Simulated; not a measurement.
# C3H4: harmonic frequencies at the relaxed geometry in Python

At which frequencies does C3H4 vibrate? The task is harmonic frequencies at the relaxed geometry, for C3H4.

All numbers are computed with the Python package of the program. Level of theory: PBE/def2-SVP.

**Experimental background.**

For the isotopologue with ¹³C at the acetylenic end, CH₃C≡¹³CH, the ground-state rotational constant B₀ is 8290.246538 ± 0.000071 MHz [3]. It comes from millimetre and submillimetre spectra of propyne gas of natural isotopic composition, at room temperature and pressures of 1 to 4 Pa [3]. The same work gives 8542.322556 ± 0.000072 MHz for ¹³C in the middle position and 8313.248883 ± 0.000049 MHz for ¹³C in the methyl group [3]. A refit of earlier line data gives 8545.876998 ± 0.000006 MHz for the main isotopologue [3]. Terminal substitution thus lowers B₀ by 255.63 MHz, and substitution of the middle carbon, which lies near the centre of mass, by only 3.55 MHz. A compiled B of 8545.84 MHz [4] agrees with the main-isotopologue value to about 0.04 MHz.

For the main isotopologue, A₀ − B₀ is 150594.52 ± 0.46 MHz, from a refit using ΔK = 3 ground-state loops in rovibrational data [3]. For the ¹³C species this difference was estimated from the main isotopologue [3], so it is no independent test.

Two kinds of experimental structure are compared here, both drawn from several isotopologues. The effective r₀ structure, quoted from earlier work, has C≡C 120.88 ± 0.06 pm, C–C 145.95 ± 0.05 pm and a methyl H–C–C angle of 110.6 ± 0.2° [3]. The compiled substitution (r_s) structure has C≡C 1.2066 ± 0.0004 Å, C–C 1.4586 ± 0.0004 Å, acetylenic C–H 1.0561 ± 0.0003 Å, methyl C–H 1.0895 ± 0.0052 Å and the angle 110.6 ± 0.1° [6]. The triple bond is 0.22 pm shorter in r_s than in r₀, as can happen when the two conventions treat zero-point motion differently. A rounded C–C length of 1.46 Å is also compiled [5].

In an argon matrix at 4 K, bands at 3323 and 629 cm⁻¹ were assigned to propyne formed by pyrolysis of 2-cyclopentenone [10]; they lie in the acetylenic C–H stretching and bending regions. Against a static calculation, zero-point averaging puts B₀ below the equilibrium constant by far more than its uncertainty, and anharmonicity puts the C–H stretch roughly 100 cm⁻¹ below its harmonic wavenumber.

The compiled adiabatic ionization energy is 10.36 eV [9], and the methyl protons have a compiled NMR shift of 1.80 ppm [11].

Compiled enthalpies of formation of the gas at 298 K are 186.6 kJ/mol [1] and 44.319 kcal/mol [2], the second lower by about 1 kJ/mol. The compiled enthalpy of combustion to CO₂ gas and liquid water, −463.109 kcal/mol [12], is consistent with the second and may not be independent of it.

Compiled dipole moments are 0.781 D [8] and 0.75 D [7]. The latter is an older value, and later measurements give about 0.78 D.

Sources

[1] a printed reference work, on hydrocarbon photochemistry in outer planet atmospheres
[2] a printed reference work, on heats and free energies of formation of compounds
[3] "Rotational spectroscopy of singly $^{13}$C substituted isotopomers of propyne and determination of a semi-empirical equilibrium structure" (2020, arXiv:2001.11907)
[4] a printed reference work, on rotational energy levels of symmetric rotor molecules
[5] a printed reference work, on stability and bond lengths of conjugated dienes
[6] a printed reference work, on gas-phase structures of small organic molecules
[7] a printed reference work, on calculated versus experimental dipole moments of hydrocarbons
[8] a printed reference work, on electric dipole moments of carbon-containing molecules
[9] a printed reference work, on ionization energies and electron affinities of organic molecules
[10] "Thermal Decomposition of 2-Cyclopentenone" (2024, doi:10.1021/acs.jpca.4c05532)
[11] a printed reference work, on organic acidities, proton shifts and infrared bands
[12] a printed reference work, on heats of combustion of organic compounds

The runs below aren't set against these values.

### 1 The structure

Bond lengths: C1–C2 1.463 Å, C2–C3 1.201 Å, C1–H4 1.094 Å, C1–H5 1.094 Å, C1–H6 1.094 Å, C3–H7 1.066 Å. Angles: C1–C2–C3 180.0°, C2–C1–H4 110.8°, C2–C1–H5 110.8°, C2–C1–H6 110.8°, H4–C1–H5 108.1°, H4–C1–H6 108.1°, H5–C1–H6 108.1°, C2–C3–H7 180.0°.

c3h4.xyz, read by the script:

```xyz
7

C    -0.94290   -0.09240   -0.12540
C     0.50080    0.04910    0.06660
C     1.68550    0.16510    0.22420
H    -1.16950   -0.96820   -0.74090
H    -1.35730    0.78920   -0.62370
H    -1.45340   -0.21090    0.83510
H     2.73690    0.26810    0.36410
```

### 2 Script

Contents of c3h4_freq.py:

```python
"""Vibrations of C3H4."""

import logging
import sys

import dft as az
import numpy as np

logging.basicConfig(stream=sys.stdout, format="[%(levelname)s] %(message)s")
logger = logging.getLogger("calc")
logger.setLevel(logging.INFO)

BASIS_SET = "def2-SVP"
XC = "PBE"


def main() -> None:
    molecule = az.Crystal.molecule_from_extxyz("c3h4.xyz")

    model = molecule.calculation()
    model = model.basis(gaussian=BASIS_SET).functional(XC)
    symbols = [site.symbol for site in molecule.cartesian_sites]
    start = np.array([site.position_ang for site in molecule.cartesian_sites], dtype=float)
    rep = model.relax(force_tolerance=0.003).run(threads=1).report
    end = np.array(rep["positions_ang"])

    logger.info("final positions (A) and the move of each atom")
    for symbol, xyz, old in zip(symbols, end, start):
        logger.info(f"{symbol:2s} {xyz[0]:10.5f} {xyz[1]:10.5f} {xyz[2]:10.5f}   {np.linalg.norm(xyz - old):7.4f}")

    # frequencies need a stationary point, so they are taken at the relaxed geometry
    minimum = az.Crystal.molecule()
    for symbol, place in zip(symbols, end):
        minimum = minimum.atom(symbol, place.tolist())
    vibrating = (
        minimum.calculation()
        .basis(gaussian=BASIS_SET)
        .functional(XC)
        .phonons(temperatures=(298.15, 498.15, 100))
    )
    vib = vibrating.run(threads=1).report["vibrations"]
    sums = vib["harmonic_sums"]
    modes = [m["omega_inv_cm"] for m in sums["modes_at_gamma"] if m["rigid_motion"] == "no"]
    for number, w in enumerate(modes, start=1):
        logger.info(f"mode {number:2d} {w:9.1f} 1/cm {w / 8065.544 * 1000:8.2f} meV")
    print("imaginary modes:", sum(w < 0 for w in modes), " zero-point energy:", round(sums["zero_point_energy_ev"], 4), "eV")
    logger.info("T (K)   F_vib (eV)   S_vib (meV/K)   C_vib (meV/K)")
    for row in zip(sums["temperatures_k"], sums["vibrational_free_energy_ev"], vib["entropy_ev_per_k"], vib["heat_capacity_ev_per_k"]):
        logger.info(f"{row[0]:6.1f} {row[1]:11.4f} {1000 * row[2]:13.4f} {1000 * row[3]:15.4f}")


if __name__ == "__main__":
    main()
```

### 3 The calls as engine input

The package turns the script's settings into the engine's input (first run):

```yaml
crystal:
  periodic: [false, false, false]
  atoms:
    - { symbol: C, position_ang: [-0.9429, -0.0924, -0.1254] }
    - { symbol: C, position_ang: [0.5008, 0.0491, 0.0666] }
    - { symbol: C, position_ang: [1.6855, 0.1651, 0.2242] }
    - { symbol: H, position_ang: [-1.1695, -0.9682, -0.7409] }
    - { symbol: H, position_ang: [-1.3573, 0.7892, -0.6237] }
    - { symbol: H, position_ang: [-1.4534, -0.2109, 0.8351] }
    - { symbol: H, position_ang: [2.7369, 0.2681, 0.3641] }
basis:
  gaussian:
    orbitals: def2-SVP
hamiltonian:
  xc: pbe
relax:
  f_tol: 0.003
```

### 4 Running it

Command:

```
$ python c3h4_freq.py
```

The log of the run:

```text
[INFO] final positions (A) and the move of each atom
[INFO] C    -0.94212   -0.09229   -0.12533    0.0008
[INFO] C     0.49530    0.04853    0.06589    0.0056
[INFO] C     1.70143    0.16667    0.22634    0.0162
[INFO] H    -1.18176   -0.97885   -0.74896    0.0181
[INFO] H    -1.37161    0.79803   -0.63051    0.0181
[INFO] H    -1.46874   -0.21320    0.84440    0.0181
[INFO] H     2.76760    0.27112    0.36817    0.0311
[INFO] mode  1     339.0 1/cm    42.03 meV
[INFO] mode  2     339.0 1/cm    42.03 meV
[INFO] mode  3     642.5 1/cm    79.67 meV
[INFO] mode  4     642.6 1/cm    79.67 meV
[INFO] mode  5     949.2 1/cm   117.69 meV
[INFO] mode  6     995.2 1/cm   123.38 meV
[INFO] mode  7     995.2 1/cm   123.39 meV
[INFO] mode  8    1338.6 1/cm   165.97 meV
[INFO] mode  9    1393.6 1/cm   172.79 meV
[INFO] mode 10    1393.7 1/cm   172.79 meV
[INFO] mode 11    2173.8 1/cm   269.51 meV
[INFO] mode 12    2963.3 1/cm   367.40 meV
[INFO] mode 13    3047.1 1/cm   377.79 meV
[INFO] mode 14    3047.1 1/cm   377.79 meV
[INFO] mode 15    3409.6 1/cm   422.74 meV
imaginary modes: 0  zero-point energy: 1.4673 eV
[INFO] T (K)   F_vib (eV)   S_vib (meV/K)   C_vib (meV/K)
[INFO]  298.1      1.4530        0.1546          0.2878
[INFO]  398.1      1.4326        0.2552          0.4118
[INFO]  498.1      1.4019        0.3593          0.5175
```

It took 36 s on 1 thread of Arm Neoverse V2, shared host; peak memory 0.18 GiB.

### 5 What changed from run to run

The engine's inputs for the other runs:

Run 2, against run 1:

```diff
@@ -4,7 +4,7 @@
-    - { symbol: C, position_ang: [-0.9429, -0.0924, -0.1254] }
-    - { symbol: C, position_ang: [0.5008, 0.0491, 0.0666] }
-    - { symbol: C, position_ang: [1.6855, 0.1651, 0.2242] }
-    - { symbol: H, position_ang: [-1.1695, -0.9682, -0.7409] }
-    - { symbol: H, position_ang: [-1.3573, 0.7892, -0.6237] }
-    - { symbol: H, position_ang: [-1.4534, -0.2109, 0.8351] }
-    - { symbol: H, position_ang: [2.7369, 0.2681, 0.3641] }
+    - { symbol: C, position_ang: [-0.9421186340732587, -0.09228971084933171, -0.12533368304044162] }
+    - { symbol: C, position_ang: [0.4952986070042212, 0.048527415779453256, 0.06589072815320209] }
+    - { symbol: C, position_ang: [1.7014316495953188, 0.16666662837727775, 0.22634175138143733] }
+    - { symbol: H, position_ang: [-1.1817638953675793, -0.9788522272228243, -0.7489557041810238] }
+    - { symbol: H, position_ang: [-1.3716103802008703, 0.7980256430062165, -0.630511073021639] }
+    - { symbol: H, position_ang: [-1.4687409317392137, -0.2131981195506446, 0.8443971057688936] }
+    - { symbol: H, position_ang: [2.7676035847813827, 0.2711203704598532, 0.36817087493957124] }
@@ -16,2 +16,5 @@
-relax:
-  f_tol: 0.003
+phonons:
+  temperatures:
+    t_min: 298.15
+    t_max: 498.15
+    t_step: 100.0
```

Lines on the test bed's own set-up are left out of the output.

A comment line of the script is reworded here; the code is as run.

### 6 What each run gave

The 2 runs, in the order started:

```tsv
run	kind of run	energy from run 1 (eV)	SCF cycles in all	CPU time (s)
1	relaxation	0.0000	65	7.7
2	phonons	0.0000	269	27
```

### 7 The relaxation of run 1, step by step

Relaxation path:

| step | E - E(step 1) (eV) | largest force component (eV/Å) |
| --- | --- | --- |
| 1 | 0.0000 | 2.3899 |
| 2 | -0.0400 | 0.3162 |
| 3 | -0.0417 | 0.0921 |
| 4 | -0.0417 | 0.0393 |
| 5 | -0.0418 | 0.0065 |
| 6 | -0.0418 | 0.0353 |
| 7 | -0.0418 | 0.0001 |

Step 1 is the start. Step 6 was tried and not accepted.

Before: Bond lengths: C1–C2 1.463 Å, C2–C3 1.201 Å, C1–H4 1.094 Å, C1–H5 1.094 Å, C1–H6 1.094 Å, C3–H7 1.066 Å. Angles: C1–C2–C3 180.0°, C2–C1–H4 110.8°, C2–C1–H5 110.8°, C2–C1–H6 110.8°, H4–C1–H5 108.1°, H4–C1–H6 108.1°, H5–C1–H6 108.1°, C2–C3–H7 180.0°.

After: Bond lengths: C1–C2 1.457 Å, C2–C3 1.222 Å, C1–H4 1.110 Å, C1–H5 1.110 Å, C1–H6 1.110 Å, C3–H7 1.081 Å. Angles: C1–C2–C3 180.0°, C2–C1–H4 111.3°, C2–C1–H5 111.3°, C2–C1–H6 111.3°, H4–C1–H5 107.5°, H4–C1–H6 107.5°, H5–C1–H6 107.5°, C2–C3–H7 180.0°.

### 8 Harmonic frequencies

Frequencies (cm⁻¹; negative: imaginary): 339, 339, 643, 643, 949, 995, 995, 1339, 1394, 1394, 2174, 2963, 3047, 3047, 3410.

### 9 Results

| quantity | value |
| --- | --- |
| runs compared | 2 |
| moves of the relaxation of run 1 | 5 |
| energy gained in run 1 | 0.042 eV |
| last largest force component of run 1 | 0.0001 eV/Å |
| highest frequency | 3410 cm⁻¹ |
| imaginary modes | 0 |
| zero-point energy | 1.467 eV |

What this shows: Run 1: The relaxation took 5 moves; the largest shift is 0.031 Å, of atom 7 (H). All frequencies are real, so the geometry is a minimum. The values are harmonic; measured fundamentals also hold anharmonic shifts, mostly downward for stretches. The frequencies are harmonic and unscaled, in a modest basis. 
